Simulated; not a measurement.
# MgBr2: vibrational, elastic and dielectric response, part 2 of 3

This session takes MgBr2 and sets out to find the equilibrium cell, relax to small forces and stress, get the zone-centre modes and compute the elastic constants.

DFT LDA, scalar-relativistic, plane waves, PAW. Earlier steps stand in the parts before.

### Step 4. A stricter relaxation

The COD entry's cell or inner coordinates are ideal or old and differ from later refinements, so a difference from it is no clean test against experiment.

Response functions are second derivatives at a minimum, so forces and stress are first brought close to zero on the mesh and occupations that the response runs use.

Contents of input.yaml:

```yaml
crystal:
  lattice:
    - [3.7634673676, 0.0, 0.0]
    - [-1.8817336838, 3.2592583466, 0.0]
    - [0.0, 0.0, 6.1103001383]
  atoms:
    - { symbol: Mg, position: [0.0, 0.0, 0.0] }
    - { symbol: Br, position: [0.3333333333, 0.6666666667, 0.2442743709] }
    - { symbol: Br, position: [0.6666666667, 0.3333333333, 0.7557256291] }
basis:
  ecutwfc: 420
kpoints:
  mp_grid: { grid: [9, 9, 4] }
hamiltonian:
  xc: lda
scf:
  occupations: { method: fixed }
output:
  forces: true
  stress: true
  eigenvalues: true
relax:
  adjacent_minimum: "off"
  f_tol: 0.001
  max_steps: 60
  cell: { stress_tol: 0.01 }
```

Command:

```sh
$ dft run input.yaml --threads 2 --pin off --max-ram 5120MiB --backend cpu --events-out ev --progress --plain --runs-dir out
```

The program printed, shortened:

```text
Warning: RAYON_NUM_THREADS=2 ignored (pool sized by the plan → 2); use --threads N
[...]
Pseudopotentials: kind: paw
Pseudopotential: Mg, paw, valence charge 10, recommended cutoff 420 eV (normal), Mg.paw
Pseudopotential: Br, paw, valence charge 7, recommended cutoff 420 eV (normal), Br.paw
Functional definition: SPW92
[...]
Crystal: 3 atoms, lattice volume = 74.950 Å³
Basis set: ecut = 420 eV, 1473 PW (Γ)
[...]
  F+E_penalty+E_count = -7293.85022368 eV   max|allowed force component| = 9.617e-5 eV/Å   (the final SCF, on the basis selected at the relaxed cell)
  cell:  # Å, volume = 74.9496 Å³
    - [3.7634673675680443, 0.0, 0.0]
    - [-1.8817336837840222, 3.259258346627674, 0.0]
    - [0.0, 0.0, 6.1103001383]
  atoms:
    - { symbol: Mg, position: [0.0, 0.0, 0.0] }
    - { symbol: Br, position: [0.33333333333333337, 0.6666666666666667, 0.24427437090000004] }
    - { symbol: Br, position: [0.6666666666666667, 0.33333333333333337, 0.7557256291] }
```

Wall time 3.3 s (2 threads of an Arm CPU, shared host); peak memory 0.34 GiB.

Relaxation path:

| step | E - E(step 1) (eV/cell) | largest force component (eV/Å) | pressure (GPa) | volume (Å³) |
| --- | --- | --- | --- | --- |
| 1 | 0.0000 | 0.0001 | 0.00 | 74.95 |
| 2 | 0.0000 | 0.0001 | 0.00 | 74.95 |

Step 1 is the start. Step 2 repeats the geometry before it on a plane-wave basis chosen anew for that cell, so its energy need not be comparable with the rows above.

|  | before | after | change |
| --- | --- | --- | --- |
| a (Å) | 3.763 | 3.763 | 0.0 % |
| b (Å) | 3.763 | 3.763 | 0.0 % |
| c (Å) | 6.110 | 6.110 | 0.0 % |
| volume (Å³/atom) | 24.98 | 24.98 | 0.0 % |
| shortest distance (Å) | 2.636 | 2.636 | 0.0 % |
| space group (0.01 Å) | P-3m1 | P-3m1 | same |

The run keeps the 12 symmetry operations of the start, so it could not have lowered the symmetry.

### Step 5. Zone-centre modes

Changes to input.yaml since step 4:

```diff
@@ -18,9 +18,7 @@
 output:
-  forces: true
-  stress: true
   eigenvalues: true
-relax:
-  adjacent_minimum: "off"
-  f_tol: 0.001
-  max_steps: 60
-  cell: { stress_tol: 0.01 }
+phonons:
+  method: dfpt
+  dielectric: true
+  rigid_motions: translations
+  eigenvectors: true
```

Command:

```sh
$ dft run input.yaml --threads 2 --pin off --max-ram 5120MiB --backend cpu --events-out ev --progress --plain --runs-dir out
```

The program printed:

```text
Warning: RAYON_NUM_THREADS=2 ignored (pool sized by the plan → 2); use --threads N
[... 7 set-up lines as earlier in the session ...]
Crystal: 3 atoms, lattice volume = 74.950 Å³
Basis set: ecut = 420 eV, 1473 PW (Γ), exchange–correlation on 54×54×90 points (8 copies of the dense FFT grid, shifted against one another)
Bands: 16, of which v1, the nominal top of the filled ones, is band 12 counted from 1 (11 counted from 0)
[... 1 set-up line as earlier in the session ...]
k-points: 95 of 324 (irreducible under 2 space group operations, time reversal used)
[... 10 set-up lines as earlier in the session ...]
SCF iter   1: F=—  HF=-7293.855557 eV  |F-HF|=—  |Δ(HF+E_count)|=         —  Δρ=5.08e-3  dr2=8.75e-3  ethr=1.77e-3  ⟨swp⟩=5.7  Hψ=7556  notcnv=0  defer=173
preconditioner: auto → Resta (q_TF=auto, 2.257 Å⁻¹)  ε∞=3.1  [insulator: Δε(μ)=4.144 eV  Ē_g=11.941 eV  n_scr=22 (ndim 8)  ℏωp=17.2 eV  f_vac=0.025  ε∞_Penn≈3.1]
SCF iter   2: F=—  HF=-7293.850914 eV  |F-HF|=—  |Δ(HF+E_count)|=   4.64e-3  Δρ=2.43e-3  dr2=2.67e-3  ethr=3.64e-5  ⟨swp⟩=2.0  Hψ=3613  notcnv=0  defer=187
SCF iter   3: F=—  HF=-7293.850234 eV  |F-HF|=—  |Δ(HF+E_count)|=   6.80e-4  Δρ=5.12e-4  dr2=1.57e-4  ethr=1.11e-5  ⟨swp⟩=2.5  Hψ=2580  notcnv=0  defer=188
SCF iter   4: F=—  HF=-7293.850220 eV  |F-HF|=—  |Δ(HF+E_count)|=   1.41e-5  Δρ=6.32e-5  dr2=3.68e-6  ethr=6.55e-7  ⟨swp⟩=1.1  Hψ=1618  notcnv=0  defer=171
SCF iter   5: F=—  HF=-7293.850220 eV  |F-HF|=—  |Δ(HF+E_count)|=   1.55e-7  Δρ=1.89e-5  dr2=3.81e-7  ethr=1.53e-8  ⟨swp⟩=2.0  Hψ=2115  notcnv=0  defer=71
SCF iter   6: F=—  HF=-7293.850222 eV  |F-HF|=—  |Δ(HF+E_count)|=   1.34e-6  Δρ=3.33e-6  dr2=1.16e-8  ethr=1.59e-9  ⟨swp⟩=2.0  Hψ=2206  notcnv=0  defer=4
SCF iter   7: F=—  HF=-7293.850222 eV  |F-HF|=—  |Δ(HF+E_count)|=   5.37e-9  Δρ=8.84e-7  dr2=9.80e-10  ethr=4.82e-11  ⟨swp⟩=2.0  Hψ=2184  notcnv=0  defer=4
SCF iter   8: F=-7293.850222 eV  HF=-7293.850222 eV  |F-HF|=1.18e-11  |Δ(HF+E_count)|=  3.20e-10  Δρ=1.47e-7  dr2=2.23e-11  ethr=1.00e-12  ⟨swp⟩=9.8  Hψ=10142  notcnv=0
SCF 1 converged in 8 iterations: F = -7293.850222 eV  dr2 = 2.23e-11
NSCF: frozen V_eff on 4 k-points
DFPT response loops at Γ: preconditioner auto → Resta (q_TF=auto, 2.257 Å⁻¹)  ε∞=3.8 (no band partly filled); β = 1.00, the filter's whole step (`scf.mixing.beta` (0.50) is not read by the response loops at its default; to damp them type it under 1.00, their step now; it binds the ground state too); Broyden in place of MSR1
── the response to a field inside a basis, on 10×10×4 k-points: an SCF that follows is theirs, and a resumed run solves both again ──
Bands: 13, of which v1, the nominal top of the filled ones, is band 12 counted from 1 (11 counted from 0)
k-points: 110 of 400 (irreducible under 4 space group operations)
[... 2 set-up lines as earlier in the session ...]
Eigensolver: Dense (110 Hₖ)
SCF iter   1: F=—  HF=-7293.849209 eV  |F-HF|=—  |Δ(HF+E_count)|=         —  Δρ=5.88e-5  dr2=5.04e-7  ethr=1.00e-1
preconditioner: auto → Resta (q_TF=auto, 2.257 Å⁻¹)  ε∞=3.7  [insulator: Δε(μ)=4.631 eV  Ē_g=10.472 eV  n_scr=22 (ndim 8)  ℏωp=17.2 eV  f_vac=0.022  ε∞_Penn≈3.7]
SCF iter   2: F=—  HF=-7293.849209 eV  |F-HF|=—  |Δ(HF+E_count)|=   5.93e-7  Δρ=3.15e-5  dr2=1.56e-7  ethr=2.10e-9
SCF iter   3: F=-7293.849209 eV  HF=-7293.849209 eV  |F-HF|=4.59e-10  |Δ(HF+E_count)|=   2.42e-7  Δρ=1.19e-6  dr2=5.97e-10  ethr=6.50e-10
SCF 1 converged in 3 iterations: F = -7293.849209 eV  dr2 = 5.97e-10
DFPT response loops at Γ: preconditioner auto → none (the input reference at scf.mixing.eps_inf says where Resta's filter doesn't serve); β = 0.50; Broyden in place of MSR1
SCF converged after 8 iterations
Free energy (F): -7293.850222 eV
Harris-Foulkes:  -7293.850222 eV  (|F-HF|=1.18e-11)
Internal energy: -7293.850222 eV  (E = F + TS)
E sigma→0 (E₀):  -7293.850222 eV
Fermi energy:    3.180587 eV
--- Per-component energies (eV) ---
  E_band       = -392.620794
  E_kinetic    = 346.543770
  E_local      = -2327.365225  (includes V_loc(G=0)·N_el)
  E_nonlocal   = 240.126169
  E_hartree    = 825.488997
  E_xc         = -552.962336
  E_vxc        = -249.312346  (∫ρ·V_xc dr)
  E_paw        = -4593.007362  (= ΣΔE_a)
  E_vpaw       = -53.591152  (= ΣTr[D̂ρ^β])
  E_aug_tail   = 0.000000  (compensation charges beyond the density's cutoff)
  E_ewald      = -1233.237737
  E_core_change = 0.563502  (= ΣΔE_core)
  E_smearing   = -0.000000  (= −TS)
  E_closure    = -0.000000  (closes the sum)
  Σ components = -7293.850222   (vs F -7293.850222, Δ=0.00e0)
--- Band table (eV; the first three rows and the last of 95) ---
  k-point 0: bands = ["-70.4164", "-37.8440", "-37.8440", "-37.8436", "-11.0314", "-10.2512", "-0.6647", "2.5258", "2.5258", "2.9891", "2.9891", "3.1806", "7.3349", "8.8501", "11.9632", "11.9632"]
  k-point 1: bands = ["-70.4164", "-37.8440", "-37.8440", "-37.8436", "-10.9561", "-10.3502", "-0.3014", "2.4384", "2.5727", "2.5727", "2.9392", "2.9392", "8.0019", "8.9128", "11.8413", "11.8413"]
  k-point 2: bands = ["-70.4164", "-37.8440", "-37.8440", "-37.8436", "-10.8448", "-10.4850", "0.3122", "1.5342", "2.6383", "2.6383", "2.8706", "2.8706", "8.7061", "8.8958", "11.7485", "11.7485"]
  k-point 94: bands = ["-70.4163", "-37.8472", "-37.8455", "-37.8429", "-10.3133", "-10.1592", "-0.3000", "0.1091", "1.0962", "1.5797", "2.3281", "2.5035", "9.3680", "10.1154", "11.1406", "12.1566"]
--- Phonons (Γ-DFPT): 4 representative perturbations + reference, on 95 of 324 k-points (Σ response iterations 12) ---
  k mesh reduced under 2 symmetry operations, with k and −k counted as one. Each operation leaves every solved perturbation unchanged. A smaller set is not considered because the run solves the response to a homogeneous field
  ASR residual: 4.466e-5 → 0.000e0 eV/Å²; symmetrization residual: 1.734e-6 eV/Å²
  ASR residual per site (eV/Å²): 2.60e-5 4.47e-5 4.47e-5
  Γ frequencies (cm⁻¹): 0.00 0.00 0.00 97.33 97.33 151.22 216.78 216.78 309.12
  ε∞ (high-frequency dielectric tensor):
        3.745950     0.000000     0.000000
        0.000000     3.745950     0.000000
        0.000000     0.000000     3.436845
  ε⁰ (static dielectric tensor: ions relaxed, cell fixed):
        7.303795    -0.000000    -0.000000
       -0.000000     7.303795    -0.000000
       -0.000000    -0.000000     4.233127
  ε⁰ − ε∞ (ionic part):
        3.557845    -0.000000    -0.000000
       -0.000000     3.557845    -0.000000
       -0.000000    -0.000000     0.796283
  softest optical mode at Γ: 97.33 cm⁻¹; the repairs (sum rule, projections) moved no ω² at Γ by more than (0.68 cm⁻¹)²
  Born effective charges Z* (e; rows j = field, columns β = displacement):
    site 0:
         2.31784   -0.00000    0.00000
         0.00000    2.31784    0.00000
         0.00000    0.00000    1.56364
    site 1:
        -1.15892    0.00000    0.00000
        -0.00000   -1.15892    0.00000
         0.00000   -0.00000   -0.78182
    site 2:
        -1.15892   -0.00000   -0.00000
         0.00000   -1.15892   -0.00000
         0.00000   -0.00000   -0.78182
  Z* charge neutrality: 1.044e-3 e pre-enforcement
  solved inside a basis spanned on kpoints, on 10×10×4 k-points, its susceptibility summed on 12×12×6: ε∞ is read to err by 9.3e-3, Z* by 1.1e-2 e (field_mesh: kpoints solves on kpoints); Z* is corrected for what the basis lacks
  optical modes at Γ without the LO–TO term, one row a degenerate level:
      ω (cm⁻¹)  modes    IR ((D/Å)²/amu)
         97.33      2             0.0000
        151.22      1             0.0000
        216.78      2            11.7504
        309.12      1             2.6738
  optical modes at Γ + LO–TO along q̂ = [1.0000, 0.0000, 0.0000]:
      ω (cm⁻¹)  modes    IR ((D/Å)²/amu)
         97.33      2             0.0000
        151.22      1             0.0000
        216.78      1             5.8752
        302.70      1             5.8752
        309.12      1             2.6738
  optical modes at Γ + LO–TO along q̂ = [0.0000, 1.0000, 0.0000]:
      ω (cm⁻¹)  modes    IR ((D/Å)²/amu)
         97.33      2             0.0000
        151.22      1             0.0000
        216.78      1             5.8752
        302.70      1             5.8752
        309.12      1             2.6738
  optical modes at Γ + LO–TO along q̂ = [0.0000, 0.0000, 1.0000]:
      ω (cm⁻¹)  modes    IR ((D/Å)²/amu)
         97.33      2             0.0000
        151.22      1             0.0000
        216.78      2            11.7504
        343.06      1             2.6738
```

Run time: 68 s. Hardware: 2 threads of an Arm CPU, shared host; peak memory 0.72 GiB.

Optical levels at the zone centre, without the three acoustic modes and without the macroscopic field of LO modes (i: imaginary):

```csv
cm⁻¹,THz,modes,IR intensity ((D/Å)²/amu)
97,2.92,2,0.00
151,4.53,1,0.00
217,6.50,2,11.75
309,9.27,1,2.67
```

Displacements in the lowest optical mode (97 cm⁻¹), eigenvector over the root of the mass, scaled so that the longest move is 1. It is one member of a degenerate level, so its direction within the level is arbitrary.

```csv
atom,x,y,z
Mg1,0.00,0.00,0.00
Br2,0.45,-0.89,0.00
Br3,-0.45,0.89,0.00
```

Displacements in the highest mode (309 cm⁻¹), eigenvector over the root of the mass, scaled so that the longest move is 1.

```csv
atom,x,y,z
Mg1,0.00,0.00,1.00
Br2,0.00,0.00,-0.15
Br3,0.00,0.00,-0.15
```

Diagonal Born charges in e, distinct sites:

```csv
atom,Z*xx,Z*yy,Z*zz,mean
Mg1,2.32,2.32,1.56,2.07
Br2,-1.16,-1.16,-0.78,-1.03
```

Each polar mode adds Δε = (4.92064×10⁷/V)·S/ν² along x (S its oscillator strength in e²/amu, ν in cm⁻¹, V = 74.95 Å³):

```csv
ν (cm⁻¹),S_xx,Δε
216.8,0.2547,3.56
```

The sum is 3.56; with ε∞,xx = 3.75 that makes 7.30, and the run's static tensor has 7.30.

For a wave vector along x the longitudinal modes lie at 303 cm⁻¹. The Lyddane–Sachs–Teller product Π(ν_LO/ν_TO)² = 1.95 matches ε0/ε∞ = 1.95.

[end of part 2 of 3]
